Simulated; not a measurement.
# CH3I: how energies converge with the basis set

Aim: see how fast density functionals converge with the basis set for CH3I.

Method: one geometry, several basis sets; program: unnamed code, Gaussian basis.

The runs, in order: PBE0-D4/def2-SVP; ωB97M-V/def2-SVP; PBE0-D4/def2-QZVPP; ωB97M-V/def2-QZVPP; the functionals' def2-TZVPP values are taken from earlier runs.

1 further run of the same task is left out (for a known fault of the program).

**1. The relaxed structure**

All runs share one geometry, relaxed beforehand with PBE0-D4 in a triple-zeta def2 set. I takes the def2 core potential; no spin-orbit term is included.

SMILES `CI`, 5 atoms, charge 0, spin multiplicity 1.

Atoms are counted from 1 here; the program's logs count them from 0.

Bond lengths: C1–I2 2.129 Å, C1–H3 1.086 Å, C1–H4 1.086 Å, C1–H5 1.086 Å. Angles: I2–C1–H3 107.7°, I2–C1–H4 107.7°, I2–C1–H5 107.7°, H3–C1–H4 111.2°, H3–C1–H5 111.2°, H4–C1–H5 111.2°.

**2. PBE0-D4 in def2-SVP**

The input, in.yaml:

```yaml
crystal:
  periodic: [false, false, false]
  atoms:
    - {symbol: C, position_ang: [-0.034248, -0.177576, 0.144825]}
    - {symbol: I, position_ang: [0.377765, 1.343739, -1.286458]}
    - {symbol: H, position_ang: [0.770935, -0.904080, 0.094657]}
    - {symbol: H, position_ang: [-0.077985, 0.292861, 1.122283]}
    - {symbol: H, position_ang: [-0.986568, -0.628544, -0.116606]}
basis:
  gaussian: {orbitals: def2-SVP}
hamiltonian: {xc: pbe0, dispersion: d4}
output: {orbitals: {seedname: orbitals}}
```

On the command line:

```bash
> dft run in.yaml --threads 2 --pin off --events-out ev --progress --plain --max-ram 32768MiB --backend cpu
```

Further steps of the session: ωB97M-V in def2-SVP; PBE0-D4 in def2-QZVPP; ωB97M-V in def2-QZVPP.

**Question.** What will the summary of the whole plan be? Wanted: PBE0-D4: double and triple zeta above quadruple; ωB97M-V: double and triple zeta above quadruple.

**Answer**, as computed:

| quantity | value |
| --- | --- |
| PBE0-D4: double and triple zeta above quadruple | 1.66, 0.10 eV |
| ωB97M-V: double and triple zeta above quadruple | 1.78, 0.11 eV |

PBE0-D4 gains 1.55 eV from double to triple zeta, then 0.10 eV more. These are total energies; as a rule much of such shifts cancels in differences, which this series doesn't test. The LUMO of ωB97M-V is positive and keeps falling with the basis (1.52 to 0.88 eV): an unbound level that the basis holds in place.

**Sources of the measured values.**

The most precise values here come from optical frequency comb Fourier transform spectroscopy of the vapour in a multipass cell at 296 K. A fit to the ν₄ band, the degenerate asymmetric C–H stretch, places its origin at 3060.07846 ± 0.00003 cm⁻¹ [1]. The hot band ν₃+ν₄−ν₃ has its origin at 3062.04686 ± 0.00005 cm⁻¹ [1]; it starts from a molecule already excited in ν₃, the C–I stretch, and so is not a fundamental. The same fits give A = 5.144014 ± 0.000002 and B = 0.25033919 ± 0.00000003 cm⁻¹ for the v₄ = 1 state, and A = 5.147074 ± 0.000009 and B = 0.24852518 ± 0.00000002 cm⁻¹ for v₃ = v₄ = 1 [1]. These are constants of vibrationally excited states; for the ground state, a reference work gives B₀ = 0.250217 cm⁻¹ [3], and the 7501.31 MHz of another [2] is the same value in other units. The symmetric stretch ν₁ is centred at 2971 cm⁻¹ in the comb spectrum [1], against a compiled 2953.2 cm⁻¹ [3]; Fermi resonance with 2ν₅, and the way it is allowed for, may explain the difference. The other compiled fundamentals are ν₂ = 1250.8, ν₃ = 533.2, ν₅ = 1438.2 and ν₆ = 882.7 cm⁻¹, with ν₄ at 3060.3 cm⁻¹ [3].

The remaining values are taken from reference works and are not offered as fine tests. The C–H bond length is listed as 1.100 ± 0.01 Å, a dated value that is probably too long, and the C–I length as 2.140 ± 0.005 Å, both from spectroscopy [4]; another reference work gives 2.132 Å for C–I [5]. The dipole moment is given as 1.62 D [7] and, in an older value, as 1.59 D [6]. An older mean polarisability is 7.29 × 10⁻²⁴ cm³ [13]. The first ionisation energy is listed as 9.538 eV [3], and photoelectron values are 9.54 eV (vertical, e orbital) and 9.55 eV (adiabatic, to the ²E₃/₂ cation) [8]; the order of the last two is not significant at this precision. The A–X absorption continuum peaks at 38600 cm⁻¹ [3]. The C–I bond strength is 239 kJ/mol [11], or about 2.5 eV, while an old thermochemical value of 2.33 eV [3] appears too low. Relative to a static calculation without spin–orbit coupling, the C–H stretching fundamentals lie roughly 4 % below the harmonic wavenumbers, and spin–orbit coupling lowers both the first ionisation energy and the C–I dissociation energy by roughly 0.3 eV, the latter being lowered by a further 0.2 eV or so by zero-point motion. The gas-phase enthalpy of formation is 14.4 kJ/mol [10] and the proton affinity 691.7 kJ/mol [9]. The ¹²⁷I quadrupole coupling constant in the gas is −1934 MHz, and −1929 MHz in the deuterated species [12].

Sources

[1] "Line Positions and Intensities of the {\nu}$_4$ Band of Methyl Iodide Using Mid-Infrared Optical Frequency Comb Fourier Transform Spectroscopy" (2020, arXiv:2007.03718)
[2] a printed reference work, on rotational energy levels of symmetric rotor molecules
[3] a printed reference work, on electronic states and constants of methyl halide molecules
[4] a printed reference work, on bond lengths and angles of small carbon compounds
[5] a printed reference work, on hydrolysis kinetics and structure of acyl halides
[6] a printed reference work, on direct reactions of metals with organic halides
[7] a printed reference work, on permittivity and dipole moments of gases
[8] a printed reference work, on ionization energies of small gas-phase molecules
[9] a printed reference work, on gas-phase proton affinities of small molecules
[10] a printed reference work, on standard thermodynamic properties of chemical substances
[11] a printed reference work, on naming, properties and preparation of alkyl halides
[12] a printed reference work, on iodine nuclear quadrupole resonance frequencies and coupling constants
[13] a printed reference work, on dielectric and polar properties of organic molecules
